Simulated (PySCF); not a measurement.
**CaH (SMILES [CaH]): levels of theory compared**

Aim: a comparison of 5 runs (UHF/STO-3G, UB3LYP/6-31G*, UPBE0/def2-SVP, USVWN5/def2-SVP, UBP86/def2-SVPD) of CaH. The job is set up through a Python script.

The calculation is run with PySCF 2.14.0.

**Experimental background.**

**Q: Where do the lowest electronic transitions lie?**
A: Laser-induced fluorescence on a cryogenic buffer-gas beam puts the 0-0 line to $A\,^2\Pi_{1/2}$ ($J'=1/2$) at $431.274552$ THz and that to $B\,^2\Sigma^+$ ($N'=0$) at $472.026689$ THz, each within $0.00006$ THz [1]. Both are single lines from the $N''=1$, $J''=3/2$, $F''=2$ level of $X\,^2\Sigma^+$, with the hyperfine structure of the upper states unresolved [1]. They are therefore not band origins.

**Q: What are the vibrational spacings?**
A: Differences between lines of the same experiment give $37.7718$ THz for $v=0$ to $1$ in the ground state and $36.6249$ THz for $v=1$ to $2$, both at $N=1$ [1]. The $v=0$ to $1$ spacing is $38.8393$ THz in $A\,^2\Pi_{1/2}$ and $37.3022$ THz in $B\,^2\Sigma^+$ [1]. A compiled harmonic frequency for the ground state of $^{40}\mathrm{Ca}^{1}\mathrm{H}$ is $1299\ \mathrm{cm^{-1}}$ [3]. This is the number to set beside a harmonic calculation, since anharmonicity lowers the first measured spacing by about $40\ \mathrm{cm^{-1}}$.

**Q: What is known of the geometry?**
A: The compiled equilibrium bond length, from molecular spectroscopy, is $2.0020$ Å [3]. Millimetre-wave absorption, on metal vapour reacted with hydrogen atoms, gives a compiled rotational constant $B_0 = 126.7729$ GHz for the main isotopologue [4]. $B_0$ includes zero-point motion and lies about 1% below the constant of the equilibrium structure.

**Q: What is the enthalpy of formation?**
A: Compiled values for the gas, formed from the elements, are $54.7$ kcal/mol at $298.15$ K and $55$ kcal/mol at 0 K [2].

**Q: What are the electron $g$ values?**
A: The compiled values are $g_\parallel - 2 = (13 \pm 4)\times10^{-4}$ and $g_\perp - 2 = (-34 \pm 4)\times10^{-4}$ [5]. They probably come from electron spin resonance of matrix-isolated molecules rather than of the free gas, so a small matrix shift may be included. They are counted from exactly 2, so a calculated shift from the free-electron value needs about $23\times10^{-4}$ added before comparison.

Sources

[1] "Probing the limits of optical cycling in a predissociative diatomic molecule" (2023, arXiv:2306.01184)
[2] a printed reference work, on thermochemical properties of cadmium and calcium compounds
[3] a printed reference work, on spectroscopic constants of diatomic molecules
[4] a printed reference work, on millimeter-wave rotational spectroscopy of metal-containing small molecules
[5] a printed reference work, on relativistic calculation of molecular electronic g-tensors

The runs below aren't set against these values.

### Step 1. The system as given

The species is CaH (2 atoms), meant as a doublet with charge 0. SMILES: `[CaH]`. Geometry: relaxed at PBE0-D4/def2-TZVP.

Bond lengths: Ca1–H2 1.990 Å.

### Step 2. Energy and gradient at UHF/STO-3G (run 1)

The input, input.py:

```python
import pyscf.grad
from pyscf import gto

mol = gto.M(
    atom='''
Ca     0.000000     0.000000     0.037870
H      0.000000     0.000000     3.798047
''',
    unit='bohr',
    basis='sto-3g',
    verbose=3,
    max_memory=1860,
    spin=1,
)

mf = mol.UHF()
mf.conv_tol = 1e-10
mf.kernel()
if not mf.converged:
    mf = mf.newton().run(mf.mo_coeff, mf.mo_occ)

energy = mf.e_tot
print(f'total energy: {energy:.8f} hartree')
grad = mf.Gradients().kernel()
mf.analyze()
```

Run with:

```bash
$ OMP_NUM_THREADS=1 python input.py
```

The program printed:

```text
converged SCF energy = -670.48548159662  <S^2> = 0.78708288  2S+1 = 2.0367453
total energy: -670.48548160 hartree
--------------- UHF gradients ---------------
         x                y                z
0 Ca     0.0000000000     0.0000000000     0.0137247961
1 H    -0.0000000000    -0.0000000000    -0.0137247961
----------------------------------------------
**** MO energy ****
                             alpha | beta                alpha | beta
MO #1   energy= -147.50995807374   | -147.507706658934  occ= 1 | 1
MO #2   energy= -16.3719226171201  | -16.3684837530633  occ= 1 | 1
MO #3   energy= -13.2946352036062  | -13.2932658186065  occ= 1 | 1
MO #4   energy= -13.2942562990207  | -13.2932658186064  occ= 1 | 1
MO #5   energy= -13.2942562990207  | -13.2900986190119  occ= 1 | 1
MO #6   energy= -2.1146658614477   | -2.10571887170881  occ= 1 | 1
MO #7   energy= -1.22838219459806  | -1.22240890360063  occ= 1 | 1
MO #8   energy= -1.22572249618052  | -1.22240890360063  occ= 1 | 1
MO #9   energy= -1.22572249618051  | -1.21394592843558  occ= 1 | 1
MO #10  energy= -0.334838728354566 | -0.236086201758616 occ= 1 | 1
MO #11  energy= -0.155865832421906 | 0.153001012595521  occ= 1 | 0
MO #12  energy= 0.194460531084465  | 0.22569187887039   occ= 0 | 0
MO #13  energy= 0.194460531084468  | 0.225691878870393  occ= 0 | 0
MO #14  energy= 0.410909330450481  | 0.498294320467687  occ= 0 | 0

To work with the spin densities directly, `use mulliken_meta_spin()` only printing them here.

 ** Mulliken spin pop alpha/beta on meta-lowdin orthogonal AOs **
 ** Mulliken Spin Density (per atom)  **
spin density of  0 Ca =      0.63939
spin density of  1 H =      0.36061
 ** Mulliken pop alpha/beta on meta-lowdin orthogonal AOs **
 ** Mulliken atomic charges   ( Nelec_alpha | Nelec_beta ) **
charge of  0Ca =      0.40117  (    10.11911      9.47972 )
charge of  1H =     -0.40117  (     0.88089      0.52028 )
Dipole moment(X, Y, Z, Debye):  0.00000,  0.00000, -1.66238
```

Wall time 1.2 s (1 thread of Arm Neoverse N1, shared host); peak memory 0.12 GiB.

### Step 3. Energy and gradient at UB3LYP/6-31G(d) (spherical functions) (run 2)

The input, run.py:

```python
from pyscf import gto, dft

mol = gto.M(
    atom=[
    ('Ca', (0.000000, 0.000000, 0.020040)),
    ('H', (-0.000000, -0.000000, 2.009840)),
],
    verbose=3,
    basis='6-31g*',
    charge=0,
    spin=1,
    max_memory=1860,
)

mf = dft.UKS(mol)
mf.xc = 'b3lyp'
mf.conv_tol = 1e-10
mf.grids.level = 5
mf.kernel()
if not mf.converged:
    mf = mf.newton().run(mf.mo_coeff, mf.mo_occ)

e_tot = mf.e_tot
print('E = %.10f Eh' % e_tot)
grad = mf.nuc_grad_method().kernel()
dip = mf.dip_moment()
pop, q = mf.mulliken_pop()
```

Run with:

```bash
$ OMP_NUM_THREADS=1 python run.py
```

The program printed:

```text
WARN: HOMO -0.120958092774765 >= LUMO -0.120958092774764

converged SCF energy = -678.090251322765  <S^2> = 0.75374629  2S+1 = 2.0037428
E = -678.0902513228 Eh
--------------- UKS gradients ---------------
         x                y                z
0 Ca     0.0000000000    -0.0000000000     0.0187171395
1 H     0.0000000000     0.0000000000    -0.0187171243
----------------------------------------------
Dipole moment(X, Y, Z, Debye): -0.00000,  0.00000, -2.12006
 ** Mulliken pop       alpha | beta **
pop of  0 Ca 1s        0.99999 | 0.99999
pop of  0 Ca 2s        0.99972 | 0.99959
pop of  0 Ca 3s        1.00018 | 1.00003
pop of  0 Ca 4s        0.60707 | 0.28065
pop of  0 Ca 5s        0.25977 | 0.06379
pop of  0 Ca 2px       0.99957 | 0.99957
pop of  0 Ca 2py       0.99957 | 0.99957
pop of  0 Ca 2pz       0.99969 | 0.99960
pop of  0 Ca 3px       1.00022 | 0.99999
pop of  0 Ca 3py       1.00022 | 0.99999
pop of  0 Ca 3pz       0.99946 | 0.99914
pop of  0 Ca 4px       0.00030 | 0.00046
pop of  0 Ca 4py       0.00030 | 0.00046
pop of  0 Ca 4pz       0.25332 | 0.06908
pop of  0 Ca 5px      -0.00012 | -0.00004
pop of  0 Ca 5py      -0.00012 | -0.00004
pop of  0 Ca 5pz       0.10852 | 0.01281
pop of  0 Ca 3dxy      0.00000 | 0.00000
pop of  0 Ca 3dyz      0.00003 | 0.00002
pop of  0 Ca 3dz^2     0.04523 | 0.02970
pop of  0 Ca 3dxz      0.00003 | 0.00002
pop of  0 Ca 3dx2-y2    0.00000 | 0.00000
pop of  1 H 1s        0.26714 | 0.19670
pop of  1 H 2s        0.45991 | 0.34893
In total            11.00000 | 10.00000
 ** Mulliken atomic charges   ( Nelec_alpha | Nelec_beta ) **
charge of  0Ca =      0.27268  (    10.27295      9.45437 )
charge of  1H =     -0.27268  (     0.72705      0.54563 )
```

Wall time 5.4 s (1 thread of Arm Neoverse N1, shared host); peak memory 0.32 GiB.

Runs 3 to 4 aren't shown in full; the table further down has their settings and results.

### Step 4. Energy and forces at UBP86/def2-SVPD (run 5)

The input, mol.xyz:

```xyz
2
CaH
Ca     0.000000     0.000000     0.020040
H      0.000000     0.000000     2.009840
```

The input, job.py:

```python
# CaH
import pyscf.grad
from pyscf import gto, dft

mol = gto.M(
    atom='mol.xyz',
    verbose=3,
    max_memory=1860,
    charge=0,
    basis='def2-svpd',
    spin=1,
)

calc0 = dft.UKS(mol)
calc0.xc = 'bp86'
calc0.conv_tol = 1e-10
calc0.grids.level = 5
calc0.kernel()
if not calc0.converged:
    calc0 = calc0.newton().run(calc0.mo_coeff, calc0.mo_occ)

e_final = calc0.e_tot
print('E = %.10f Eh' % e_final)
grad = calc0.Gradients().kernel()
calc0.analyze()
```

Run with:

```bash
$ OMP_NUM_THREADS=1 python job.py
```

The program printed:

```text
WARN: HOMO -0.127648756859083 >= LUMO -0.127648756859079

converged SCF energy = -678.110015464177  <S^2> = 0.75072701  2S+1 = 2.0007269
E = -678.1100154642 Eh
--------------- UKS gradients ---------------
         x                y                z
0 Ca     0.0000000000    -0.0000000000    -0.0008651136
1 H    -0.0000000000     0.0000000000     0.0008675500
----------------------------------------------
**** MO energy ****
                             alpha | beta                alpha | beta
MO #1   energy= -144.388565584125  | -144.387943978059  occ= 1 | 1
MO #2   energy= -15.0725387365441  | -15.0716541521162  occ= 1 | 1
MO #3   energy= -12.2768754450741  | -12.2762314254039  occ= 1 | 1
MO #4   energy= -12.276875445074   | -12.2762314254039  occ= 1 | 1
MO #5   energy= -12.2745918877636  | -12.27327848222    occ= 1 | 1
MO #6   energy= -1.69548487229376  | -1.69193732545246  occ= 1 | 1
MO #7   energy= -1.01707668620583  | -1.01364258454971  occ= 1 | 1
MO #8   energy= -1.01707668620583  | -1.0136425845497   occ= 1 | 1
MO #9   energy= -1.00695491414375  | -1.00113746381931  occ= 1 | 1
MO #10  energy= -0.203198697982149 | -0.194544512024371 occ= 1 | 1
MO #11  energy= -0.129124197171006 | -0.09731538964265  occ= 1 | 0
MO #12  energy= -0.0683029334246364 | -0.0432667435694733 occ= 0 | 0
MO #13  energy= -0.0683029334246352 | -0.0429541550739767 occ= 0 | 0
MO #14  energy= -0.0605637785646816 | -0.0429541541644635 occ= 0 | 0
MO #15  energy= -0.0605637773131698 | -0.0429471790298745 occ= 0 | 0
MO #16  energy= -0.059868047019656 | -0.0429471790298735 occ= 0 | 0
MO #17  energy= -0.0417974538986164 | -0.035664831641096 occ= 0 | 0
MO #18  energy= -0.0417974538986152 | -0.0356648316410938 occ= 0 | 0
MO #19  energy= 0.0160105444111087 | 0.0255655808085544 occ= 0 | 0
MO #20  energy= 0.0481436214235131 | 0.0540068258374014 occ= 0 | 0
MO #21  energy= 0.0711025143845055 | 0.0850491110876772 occ= 0 | 0
MO #22  energy= 0.0711025143845165 | 0.0850491110876827 occ= 0 | 0
MO #23  energy= 0.10916871700848   | 0.123499911627546  occ= 0 | 0
MO #24  energy= 0.134878939267493  | 0.152268744858745  occ= 0 | 0
MO #25  energy= 0.134878943258329  | 0.152268744858745  occ= 0 | 0
MO #26  energy= 0.140957754379671  | 0.153377813945091  occ= 0 | 0
MO #27  energy= 0.140957754379676  | 0.153377845204779  occ= 0 | 0
MO #28  energy= 0.18389584789378   | 0.194562675028983  occ= 0 | 0
MO #29  energy= 0.249938167397708  | 0.259469466528775  occ= 0 | 0
MO #30  energy= 0.24993816739771   | 0.259469466528793  occ= 0 | 0
MO #31  energy= 0.275043695174317  | 0.283709961319335  occ= 0 | 0
MO #32  energy= 0.860654401892775  | 0.870895393734991  occ= 0 | 0
MO #33  energy= 1.66698405925436   | 1.67865655485174   occ= 0 | 0
MO #34  energy= 1.66698405925437   | 1.67865655485174   occ= 0 | 0
MO #35  energy= 1.67692968566394   | 1.68983210380515   occ= 0 | 0

To work with the spin densities directly, `use mulliken_meta_spin()` only printing them here.

 ** Mulliken spin pop alpha/beta on meta-lowdin orthogonal AOs **
 ** Mulliken Spin Density (per atom)  **
spin density of  0 Ca =      0.79901
spin density of  1 H =      0.20099
 ** Mulliken pop alpha/beta on meta-lowdin orthogonal AOs **
 ** Mulliken atomic charges   ( Nelec_alpha | Nelec_beta ) **
charge of  0Ca =      0.59735  (    10.10083      9.30182 )
charge of  1H =     -0.59735  (     0.89917      0.69818 )
Dipole moment(X, Y, Z, Debye):  0.00000, -0.00000, -2.56625
```

Run time: 6.3 s. Hardware: 1 thread of Arm Neoverse N1, shared host; peak memory 0.4 GiB.

### Step 5. The series

| run | level | integration grid | energy (Eh) | dipole moment (D) | HOMO energy (eV) | LUMO energy (eV) | wall time |
| --- | --- | --- | --- | --- | --- | --- | --- |
| 1 | UHF/STO-3G | – | -670.485482 | 1.66 | -4.24 | 4.16 | 1.2 s |
| 2 | UB3LYP/6-31G* (spherical functions) | 5 | -678.090251 | 2.12 | -3.96 | -2.24 | 5.4 s |
| 3 | UPBE0/def2-SVP | 5 | -677.857472 | 3.09 | -3.94 | -1.81 | 5.4 s |
| 4 | USVWN5/def2-SVP | 5 | -676.180665 | 3.05 | -3.30 | -2.60 | 3.6 s |
| 5 | UBP86/def2-SVPD | 5 | -678.110015 | 2.57 | -3.51 | -2.65 | 6.3 s |

### Step 6. Summary of results

| quantity | value |
| --- | --- |
| run 5: total energy | -678.11002 Eh |
| run 5: dipole moment | 2.57 D |
| run 5: HOMO energy (highest over α and β) | -3.51 eV |
| run 5: LUMO energy (lowest over α and β) | -2.65 eV |
| run 5: ⟨S²⟩ | 0.751 |
| run 5: largest force on an atom | 0.045 eV/Å |

**Reading.** The dipole moment (its size) runs from 1.66 D (UHF/STO-3G) to 3.09 D (UPBE0/def2-SVP). The two ends differ in method and basis. Totals of different functionals can't be ranked against each other. In run 1 the basis is minimal, so the values are rough. All runs together took 22 s, the longest 6.3 s.
